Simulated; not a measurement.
# A point defect in GaAs: Si on a Ga site

Aim: make a Si on a Ga site in a supercell of 54 atoms of GaAs, relax it, in the charges +1, 0, and find its formation energy, moment and surroundings.

Method: DFT LDA, scalar-relativistic, plane waves, PAW.

**What was measured.**

A printed reference work, textbook reports, for a bulk crystal of GaAs at 298 K: lattice constant a 5.65325 ± 0.00002 Å.

How close the calculation comes is told below.

## (1) The structure to begin with

The structure is cubic, space group F-43m (No. 216). Conventional cell: a = 5.750 Å, b = 5.750 Å, c = 5.750 Å, α = 90.00°, β = 90.00°, γ = 90.00°. Around Ga (site symmetry -43m) lie 4 As at 2.49 Å. As (site symmetry -43m) has 4 Ga at 2.49 Å as nearest neighbours.

Coordinates:

```
CELL_PARAMETERS angstrom
0.00000 2.87509 2.87509
2.87509 0.00000 2.87509
2.87509 2.87509 0.00000
ATOMIC_POSITIONS crystal
Ga 0.00000 0.00000 0.00000
As 0.75000 0.75000 0.75000
```

Source of the structure: the Materials Project (structure only).

## (2) Quick check of gap, pressure and forces

Contents of input.yaml:

```yaml
crystal:
  lattice:
    - [0.0, 2.87509105, 2.87509105]
    - [2.87509105, 0.0, 2.87509105]
    - [2.87509105, 2.87509105, 0.0]
  atoms:
    - { symbol: Ga, position: [0.0, 0.0, 0.0] }
    - { symbol: As, position: [0.75, 0.75, 0.75] }
basis:
  ecutwfc: 420
kpoints:
  mp_grid: { grid: [6, 6, 6] }
hamiltonian:
  xc: lda
scf:
  occupations: { method: gaussian, width: 0.1 }
output:
  forces: true
  stress: true
  eigenvalues: true
```

Run with:

```console
$ dft run input.yaml --threads 8 --pin off --max-ram 20480MiB --backend cpu --events-out ev --progress --plain --runs-dir out
```

What it wrote, shortened:

```text
[...]
SCF converged after 6 iterations
Free energy (F): -8481.213051 eV
[...]
E sigma→0 (E₀):  -8481.212671 eV
Entropy (-TS):   -0.000761 eV (-0.381 meV/atom)
Fermi energy:    7.242201 eV
[...]
--- Forces (eV/Å), atoms counted from 1 ---
  atom   1  Ga    -0.00000000     0.00000000     0.00000000
  atom   2  As     0.00000000    -0.00000000    -0.00000000
[...]
--- Stress (GPa, compression-positive) ---
       -4.667359       0.000000       0.000000
       -0.000000      -4.667359       0.000000
       -0.000000       0.000000      -4.667359
  P = ⅓ Tr σ = -4.6674 GPa (-46.674 kbar)
--- Band table (eV; the first three rows and the last of 16) ---
  k-point 0: bands = ["-28.0251", "-28.0251", "-28.0251", "-28.0168", "-28.0168", "-7.6140", "-7.6140", "-7.6140", "-7.5477", "-7.5477", "-5.2243", "7.1205", "7.2090", "7.2090", "7.2090", "10.8719", "10.8719", "10.8719"]
[...]
```

It took 1.7 s on 8 threads of Intel Xeon at 2.50GHz (Skylake/Cascade Lake), shared host; peak memory 0.37 GiB.

Read-out: pressure -4.7 GPa, largest force 0.00 eV/Å, gap on this mesh none (metal). The gap decides the next run's mesh: 12×12×12 points.

## (3) Full relaxation

Changes to input.yaml since step 2:

```diff
@@ -11,3 +11,3 @@
 kpoints:
-  mp_grid: { grid: [6, 6, 6] }
+  mp_grid: { grid: [12, 12, 12] }
 hamiltonian:
@@ -20 +20,6 @@
   eigenvalues: true
+relax:
+  adjacent_minimum: "off"
+  f_tol: 0.005
+  max_steps: 80
+  cell: { stress_tol: 0.05 }
```

Run with:

```console
$ dft run input.yaml --threads 8 --pin off --max-ram 20480MiB --backend cpu --events-out ev --progress --plain --runs-dir out
```

What it wrote:

```text
Warning: RAYON_NUM_THREADS=8 ignored (pool sized by the plan → 8); use --threads N
Engine: dft, x86_64-unknown-linux-gnu
Pseudopotentials: kind: paw
Pseudopotential: Ga, paw, valence charge 13, recommended cutoff 420 eV (normal), Ga.paw
Pseudopotential: As, paw, valence charge 15, recommended cutoff 420 eV (normal), As.paw
Functional definition: SPW92
  exchange = slater_x
  correlation = pw_c
Crystal: 2 atoms, lattice volume = 47.532 Å³
Basis set: ecut = 420 eV, 941 PW (Γ)
Bands: 18, of which v1, the nominal top of the filled ones, is band 14 counted from 1 (13 counted from 0)
Symmetry: 24 space group operations
Space group: F-43m (ITA 216), of the structure as read, at distance tolerance 3.6e-5 Å
k-points: 72 of 1728 (time reversal used)
Non-local potential: Ga, projectors of the file, l = 0: 2, l = 1: 2, l = 2: 3, l = 3: 1
Non-local potential: As, projectors of the file, l = 0: 2, l = 1: 2, l = 2: 3, l = 3: 1
PAW form: soft (Blöchl's): semilocal exchange-correlation on the pseudo side does not see the compensation charge
PAW frozen core: Ga, regenerated for the run's functional, and the local potential with it (the file was generated under x = pbe(κ = 0.804, μ = 0.2195149727645171), c = pbe(β = 0.06672455060314922))
PAW frozen core: As, regenerated for the run's functional, and the local potential with it (the file was generated under x = pbe(κ = 0.804, μ = 0.2195149727645171), c = pbe(β = 0.06672455060314922))
PAW one-centre angular grid: Ga, 590 points (default); XC on 64 Gauss nodes
PAW one-centre angular grid: As, 590 points (default); XC on 64 Gauss nodes
Initial density: superposition of atomic densities (neutral atoms: chi_scale 0, normalization atom), corrected by the library's trained network
Initial wavefunctions: pseudopotential atomic-orbital guess
Functional: x = slater, c = lda
SCF iter   1: F=—  HF=-8481.243874 eV  |F-HF|=—  |Δ(HF+E_count)|=         —  Δρ=5.30e-3  dr2=9.72e-3  ethr=1.77e-3  ⟨swp⟩=5.3  Hψ=6030  notcnv=0
preconditioner: auto → none  [insulator: Δε(μ)=0.676 eV  Ē_g=15.226 eV  σ=0.100 eV  W_gap=0.77  n_scr=14 (ndim 8)  ℏωp=22.9 eV  f_vac=0.105  D(μ)=0.03/eV (n_scr^D=0)  ε∞_Penn≈3.3]
SCF iter   2: F=—  HF=-8481.240563 eV  |F-HF|=—  |Δ(HF+E_count)|=   3.31e-3  Δρ=2.58e-3  dr2=1.31e-3  ethr=3.47e-5  ⟨swp⟩=2.2  Hψ=2557  notcnv=0
SCF iter   3: F=—  HF=-8481.240445 eV  |F-HF|=—  |Δ(HF+E_count)|=   1.18e-4  Δρ=8.04e-4  dr2=2.37e-4  ethr=4.69e-6  ⟨swp⟩=2.0  Hψ=1930  notcnv=0
SCF iter   4: F=—  HF=-8481.240372 eV  |F-HF|=—  |Δ(HF+E_count)|=   7.32e-5  Δρ=2.70e-4  dr2=1.53e-5  ethr=8.46e-7  ⟨swp⟩=2.0  Hψ=1943  notcnv=0
SCF iter   5: F=—  HF=-8481.240371 eV  |F-HF|=—  |Δ(HF+E_count)|=   1.37e-6  Δρ=2.01e-5  dr2=1.04e-7  ethr=5.46e-8  ⟨swp⟩=2.0  Hψ=1798  notcnv=0
SCF iter   6: F=-8481.240371 eV  HF=-8481.240371 eV  |F-HF|=2.54e-8  |Δ(HF+E_count)|=   4.36e-9  Δρ=7.24e-6  dr2=1.32e-8  ethr=3.57e-10  ⟨swp⟩=5.0  Hψ=5827  notcnv=0
SCF 1 converged in 6 iterations: F = -8481.240371 eV  dr2 = 1.32e-8
relax step   1: F+E_penalty+E_count = -8481.24037065 eV  Δ(F+E_penalty+E_count) = +0.000e0 eV  max|allowed force component| = 9.252e-17 eV/Å  Δτ_max = 0.0000 Å  P = -4.782 GPa  Ω = 47.532 Å³  (6 SCF iters, dr2 threshold 1.00e-7 eV, accepted)
[... 13 lines left out ...]
relax step   2: F+E_penalty+E_count = -8481.29692325 eV  Δ(F+E_penalty+E_count) = -5.655e-2 eV  max|allowed force component| = 3.032e-17 eV/Å  Δτ_max = 0.0000 Å  P = -0.765 GPa  Ω = 44.449 Å³  energy of the carried Pulay correction = +5.232e-4 eV  (6 SCF iters, dr2 threshold 2.00e-7 eV, accepted)
[... 17 lines left out ...]
relax step   4: F+E_penalty+E_count = -8481.29813170 eV  Δ(F+E_penalty+E_count) = -1.650e-5 eV  max|allowed force component| = 2.902e-17 eV/Å  Δτ_max = 0.0000 Å  P = -0.003 GPa  Ω = 43.984 Å³  energy of the carried Pulay correction = +6.052e-4 eV  (3 SCF iters, dr2 threshold 4.14e-8 eV, accepted)
[... 10 lines left out ...]
relax step   5: F+E_penalty+E_count = -8481.29756328 eV  Δ(F+E_penalty+E_count) = +5.684e-4 eV  max|allowed force component| = 3.336e-17 eV/Å  Δτ_max = 0.0000 Å  P = -0.006 GPa  Ω = 43.984 Å³  stress off target by 5.66e-3 GPa  SCF on the basis re-selected at this cell (its energy is not comparable with the rows above)  (6 SCF iters)
[... 1 line left out ...]
SCF converged after 6 iterations
Free energy (F): -8481.297563 eV
Harris-Foulkes:  -8481.297563 eV  (|F-HF|=0.00e0)
Internal energy: -8481.297563 eV  (E = F + TS)
E sigma→0 (E₀):  -8481.297563 eV
Entropy (-TS):   -0.000000 eV (-0.000 meV/atom)
Fermi energy:    8.491611 eV
--- Per-component energies (eV) ---
  E_band       = -315.035910
  E_kinetic    = 220.937662
  E_local      = -3887.743076  (includes V_loc(G=0)·N_el)
  E_nonlocal   = -238.592239
  E_hartree    = 1958.217713
  E_xc         = -148.328585
  E_vxc        = -138.914597  (∫ρ·V_xc dr)
  E_paw        = -3666.630249  (= ΣΔE_a)
  E_vpaw       = -187.158934  (= ΣTr[D̂ρ^β])
  E_aug_tail   = -0.000107  (compensation charges beyond the density's cutoff)
  E_ewald      = -2722.962392
  E_core_change = 3.803710  (= ΣΔE_core)
  E_smearing   = -0.000000  (= −TS)
  E_closure    = -0.000000  (closes the sum)
  Σ components = -8481.297563   (vs F -8481.297563, Δ=0.00e0)
--- Forces (eV/Å), atoms counted from 1 ---
  atom   1  Ga    -0.00000000    -0.00000000     0.00000000
  atom   2  As     0.00000000     0.00000000    -0.00000000
  max |Σ_I F_I| component: 6.28e-17 eV/Å
--- Stress (GPa, compression-positive) ---
       -0.005658       0.000000       0.000000
        0.000000      -0.005658       0.000000
        0.000000       0.000000      -0.005658
  P = ⅓ Tr σ = -0.0057 GPa (-0.057 kbar)
--- Band table (eV; the first three rows and the last of 72) ---
  k-point 0: bands = ["-27.0886", "-27.0886", "-27.0886", "-27.0775", "-27.0775", "-6.7099", "-6.7099", "-6.7099", "-6.6250", "-6.6250", "-4.7399", "8.2379", "8.2379", "8.2379", "8.7242", "11.9334", "11.9334", "11.9334"]
  k-point 1: bands = ["-27.0886", "-27.0885", "-27.0885", "-27.0775", "-27.0775", "-6.7170", "-6.7081", "-6.7081", "-6.6252", "-6.6252", "-4.6549", "6.9846", "8.1186", "8.1186", "9.5834", "12.0872", "12.1085", "12.1085"]
  k-point 2: bands = ["-27.0885", "-27.0883", "-27.0883", "-27.0775", "-27.0775", "-6.7353", "-6.7034", "-6.7034", "-6.6253", "-6.6253", "-4.4074", "5.4494", "7.8399", "7.8399", "9.8334", "12.4977", "12.4977", "12.8979"]
  k-point 71: bands = ["-27.0883", "-27.0879", "-27.0866", "-27.0777", "-27.0768", "-6.8182", "-6.6758", "-6.6621", "-6.6368", "-6.6214", "-2.0660", "1.4370", "4.5555", "4.7462", "12.8914", "12.8993", "13.6262", "14.2068"]
--- Relaxed structure (4 steps of the walk, 4 accepted, 1 SCFs on fresh bases) ---
  F+E_penalty+E_count = -8481.29756328 eV   max|allowed force component| = 3.336e-17 eV/Å   (the final SCF, on the basis selected at the relaxed cell)
  cell:  # Å, volume = 43.9836 Å³
    - [1.1719355675659856e-33, 2.8016907855170685, 2.8016907855170685]
    - [2.8016907855170685, 8.458317574606678e-33, 2.8016907855170685]
    - [2.8016907855170685, 2.8016907855170685, 5.4520480751982814e-33]
  atoms:
    - { symbol: Ga, position: [6.642852330481878e-34, -6.419563176516101e-34, -7.31271979237921e-34] }
    - { symbol: As, position: [0.75, 0.75, 0.75] }
```

It took 17 s on 8 threads of Intel Xeon at 2.50GHz (Skylake/Cascade Lake), shared host; peak memory 0.51 GiB.

Relaxation path:

```
step  energy from step 1 (eV/cell)  largest force component (eV/Å)  pressure (GPa)  volume (Å³)
   1                        0.0000                          0.0000           -4.78        47.53
   2                       -0.0566                          0.0000           -0.77        44.45
   3                       -0.0577                          0.0000            0.13        43.91
   4                       -0.0578                          0.0000            0.00        43.98
   5                       -0.0572                          0.0000           -0.01        43.98
```

Step 1 is the start. Step 5 repeats the geometry before it on a plane-wave basis chosen anew for that cell, so its energy need not be comparable with the rows above.

Lengths and angles in the start's conventional setting:

|  | before | after | change |
| --- | --- | --- | --- |
| a (Å) | 5.750 | 5.603 | -2.6 % |
| b (Å) | 5.750 | 5.603 | -2.6 % |
| c (Å) | 5.750 | 5.603 | -2.6 % |
| volume (Å³/atom) | 23.77 | 21.99 | -7.5 % |
| shortest distance (Å) | 2.490 | 2.426 | -2.6 % |
| space group (0.01 Å) | F-43m | F-43m | same |

The run keeps the 24 symmetry operations of the start, so it could not have lowered the symmetry.

## (4) Changed: mixing.algorithm anderson, mixing.beta 0.05, preconditioner ldos

Contents of input.yaml:

```yaml
crystal:
  lattice:
    - [0.0, 2.8016907855, 2.8016907855]
    - [2.8016907855, 0.0, 2.8016907855]
    - [2.8016907855, 2.8016907855, 0.0]
  atoms:
    - { symbol: Ga, position: [0.0, 0.0, 0.0] }
    - { symbol: As, position: [0.75, 0.75, 0.75] }
basis:
  ecutwfc: 420
kpoints:
  mp_grid: { grid: [12, 12, 12] }
hamiltonian:
  xc: lda
scf:
  occupations: { method: gaussian, width: 0.1 }
  mixing: { algorithm: anderson, beta: 0.05, preconditioner: ldos }
output:
  forces: true
  eigenvalues: true
  stress: true
```

Run with:

```console
$ dft run input.yaml --threads 8 --pin off --max-ram 20480MiB --backend cpu --events-out ev --progress --plain --runs-dir out
```

What it wrote, shortened:

```text
Warning: RAYON_NUM_THREADS=8 ignored (pool sized by the plan → 8); use --threads N
[...]
[... 4 set-up lines as earlier in the session ...]
[...]
Crystal: 2 atoms, lattice volume = 43.984 Å³
Basis set: ecut = 420 eV, 869 PW (Γ)
[...]
  atom   2  As     0.00000000    -0.00000000     0.00000000
[...]
--- Stress (GPa, compression-positive) ---
       -0.005662       0.000000      -0.000000
       -0.000000      -0.005662       0.000000
       -0.000000       0.000000      -0.005662
  P = ⅓ Tr σ = -0.0057 GPa (-0.057 kbar)
--- Band table (eV; the first three rows and the last of 72) ---
  k-point 0: bands = ["-27.0886", "-27.0886", "-27.0886", "-27.0775", "-27.0775", "-6.7102", "-6.7102", "-6.7102", "-6.6253", "-6.6253", "-4.7399", "8.2379", "8.2379", "8.2379", "8.7242", "11.9334", "11.9334", "11.9334"]
[...]
```

Run time: 4 s. Hardware: 8 threads of Intel Xeon at 2.50GHz (Skylake/Cascade Lake), shared host; peak memory 0.45 GiB.

| run | ending | energy change | pressure (GPa) | gap (eV) | force (eV/Å) | cycles | time |
| --- | --- | --- | --- | --- | --- | --- | --- |
| step 3 | converged | 0 | 0.0 | 0.49 | 0.00 | - | 17 s |
| variant | converged | 0.0 meV/atom | 0.0 | 0.49 | 0.00 | 10 | 4 s |

With the changed mixing the energy agrees within 0.5 meV/atom.

## (5) Relaxation repeated from the new cell

Contents of input.yaml:

```yaml
crystal:
  lattice:
    - [0.0, 2.8016907855, 2.8016907855]
    - [2.8016907855, 0.0, 2.8016907855]
    - [2.8016907855, 2.8016907855, 0.0]
  atoms:
    - { symbol: Ga, position: [0.0, 0.0, 0.0] }
    - { symbol: As, position: [0.75, 0.75, 0.75] }
basis:
  ecutwfc: 420
kpoints:
  mp_grid: { grid: [12, 12, 12] }
hamiltonian:
  xc: lda
scf:
  occupations: { method: gaussian, width: 0.02 }
output:
  forces: true
  stress: true
  eigenvalues: true
  write_density: true
  write_potential: true
  elf: true
  volumetric_format: npy
relax:
  adjacent_minimum: "off"
  f_tol: 0.005
  max_steps: 80
  cell: { stress_tol: 0.05 }
```

Run with:

```console
$ dft run input.yaml --threads 8 --pin off --max-ram 20480MiB --backend cpu --events-out ev --progress --plain --runs-dir out
```

What it wrote, shortened:

```text
Warning: RAYON_NUM_THREADS=8 ignored (pool sized by the plan → 8); use --threads N
[...]
[... 4 set-up lines as earlier in the session ...]
[...]
Crystal: 2 atoms, lattice volume = 43.984 Å³
Basis set: ecut = 420 eV, 869 PW (Γ)
[...]
--- Relaxed structure (1 steps of the walk, 1 accepted, 1 SCFs on fresh bases) ---
  F+E_penalty+E_count = -8481.29756326 eV   max|allowed force component| = 1.226e-16 eV/Å   (the final SCF, on the basis selected at the relaxed cell)
  cell:  # Å, volume = 43.9836 Å³
    - [0.0, 2.8016907855, 2.8016907855]
    - [2.8016907855, 0.0, 2.8016907855]
    - [2.8016907855, 2.8016907855, 0.0]
  atoms:
    - { symbol: Ga, position: [0.0, 0.0, 0.0] }
    - { symbol: As, position: [0.75, 0.75, 0.75] }
```

Wall time 7.4 s (8 threads of Intel Xeon at 2.50GHz (Skylake/Cascade Lake), shared host); peak memory 0.48 GiB.

The steps of the relaxation:

| step | E - E(step 1) (eV/cell) | largest force component (eV/Å) | pressure (GPa) | volume (Å³) |
| --- | --- | --- | --- | --- |
| 1 | 0.0000 | 0.0000 | -0.01 | 43.98 |
| 2 | 0.0000 | 0.0000 | -0.01 | 43.98 |

Step 1 is the start. Step 2 repeats the geometry before it on a plane-wave basis chosen anew for that cell, so its energy need not be comparable with the rows above.

Lengths and angles in the start's conventional setting:

|  | before | after | change |
| --- | --- | --- | --- |
| a (Å) | 5.603 | 5.603 | 0.0 % |
| b (Å) | 5.603 | 5.603 | 0.0 % |
| c (Å) | 5.603 | 5.603 | 0.0 % |
| volume (Å³/atom) | 21.99 | 21.99 | 0.0 % |
| shortest distance (Å) | 2.426 | 2.426 | 0.0 % |
| space group (0.01 Å) | F-43m | F-43m | same |

Forces and stress were held to the start's 24 operations: a distortion of lower symmetry was not tested.

Axes a, b and c in the maps are those of this run's conventional cell (a, b, c = 5.603, 5.603, 5.603 Å).

Density in a lattice plane of the grid's cell (edges 5.60 and 5.60 Å, at 0.000 of the third edge), which holds Ga.

Ten even steps from ' ' (0.02 e/Å³) to '@' (52.22 e/Å³):
```
==::                                          ::
                                                
                                                
                                                
                                                
                                                
                                                
                                                
                      ::==::                    
                    ..++@@++..                  
                      ::==::                    
                                                
                                                
                                                
                                                
                                                
                                                
                                                
==::                                          ::
@@++..                                      ..++
```
Columns run along the first of these edges and rows up along the second, over one cell in 24 and 20 even steps from the bottom left corner. Atoms in the plane (fractional): Ga at (0.00, 0.00), Ga at (0.50, 0.50).

ELF in the same plane.

Ten even steps from ' ' (0.01) to '@' (0.52):
```
    ::==++**++--..              ..--++**++==::  
::::==++**####++--....      ....--++####**++==::
==++++**%%@@%%##++--::......::--++##%%@@%%**++++
++++**%%@@@@@@%%##++==--::--==++##%%@@@@@@%%**++
==++**##@@@@@@@@@@##**++==++**##@@@@@@@@@@##**++
::--==++##%%@@@@@@%%**++++++**%%@@@@@@%%##++==--
....::--++##%%@@%%**++++==++++**%%@@%%##++--::..
    ....--++####**++==::::::==++**####++--....  
        ..--++**++==::      ::==++**++--..      
        ..::==++==--..  @@  ..--==++==::..      
        ..--++**++==::      ::==++**++--..      
    ....--++####**++==::::::==++**####++--....  
....::--++##%%@@%%**++++==++++**%%@@%%##++--::..
::--==++##%%@@@@@@%%**++++++**%%@@@@@@%%##++==--
==++**##@@@@@@@@@@##**++==++**##@@@@@@@@@@##**++
++++**%%@@@@@@%%##++==--::--==++##%%@@@@@@%%**++
==++++**%%@@%%##++--::......::--++##%%@@%%**++++
::::==++**####++--....      ....--++####**++==::
    ::==++**++--..              ..--++**++==::  
@@  ..--==++==::..              ..::==++==--..  
```
Columns run along the first of these edges and rows up along the second, over one cell in 24 and 20 even steps from the bottom left corner. Atoms in the plane (fractional): Ga at (0.00, 0.00), Ga at (0.50, 0.50).

Both are smooth fields of the valence electrons: close to the nuclei they are not physical.

The highest ELF values outside the cores: 0.76 on the As–Ga line, 1.0 Å from As.

## (6) Band edges over the zone of the host

Changes to input.yaml since step 5:

```diff
@@ -10,4 +10,6 @@
   ecutwfc: 420
+  xc_grid: 2
 kpoints:
   mp_grid: { grid: [12, 12, 12] }
+  band_path: { path: [VBM, CBM], npoints: 2 }
 hamiltonian:
@@ -20,10 +22 @@
   eigenvalues: true
-  write_density: true
-  write_potential: true
-  elf: true
-  volumetric_format: npy
-relax:
-  adjacent_minimum: "off"
-  f_tol: 0.005
-  max_steps: 80
-  cell: { stress_tol: 0.05 }
```

Run with:

```console
$ dft run input.yaml --threads 8 --pin off --max-ram 20480MiB --backend cpu --events-out ev --progress --plain --runs-dir out
```

What it wrote, shortened:

```text
[...]
SCF converged after 6 iterations
Free energy (F): -8481.297564 eV
[...]
E sigma→0 (E₀):  -8481.297564 eV
Fermi energy:    8.481528 eV
[...]
--- Forces (eV/Å), atoms counted from 1 ---
  atom   1  Ga    -0.00000000    -0.00000000     0.00000000
  atom   2  As     0.00000000     0.00000000    -0.00000000
[...]
--- Stress (GPa, compression-positive) ---
       -0.005717       0.000000      -0.000000
        0.000000      -0.005717       0.000000
       -0.000000       0.000000      -0.005717
  P = ⅓ Tr σ = -0.0057 GPa (-0.057 kbar)
--- Band table (eV; the first three rows and the last of 72) ---
  k-point 0: bands = ["-27.0885", "-27.0885", "-27.0885", "-27.0775", "-27.0775", "-6.7097", "-6.7097", "-6.7097", "-6.6249", "-6.6249", "-4.7399", "8.2379", "8.2379", "8.2379", "8.7242", "11.9334", "11.9334", "11.9334"]
[...]
```

Run time: 6.3 s. Hardware: 8 threads of Intel Xeon at 2.50GHz (Skylake/Cascade Lake), shared host; peak memory 0.46 GiB.

bands.tsv puts the valence top at k = (0.000, 0.000, 0.000) and the conduction bottom at (0.000, 0.000, 0.000) (fractions of the reciprocal vectors), 0.486 eV apart.

(Part 1 of 3 ends here.)
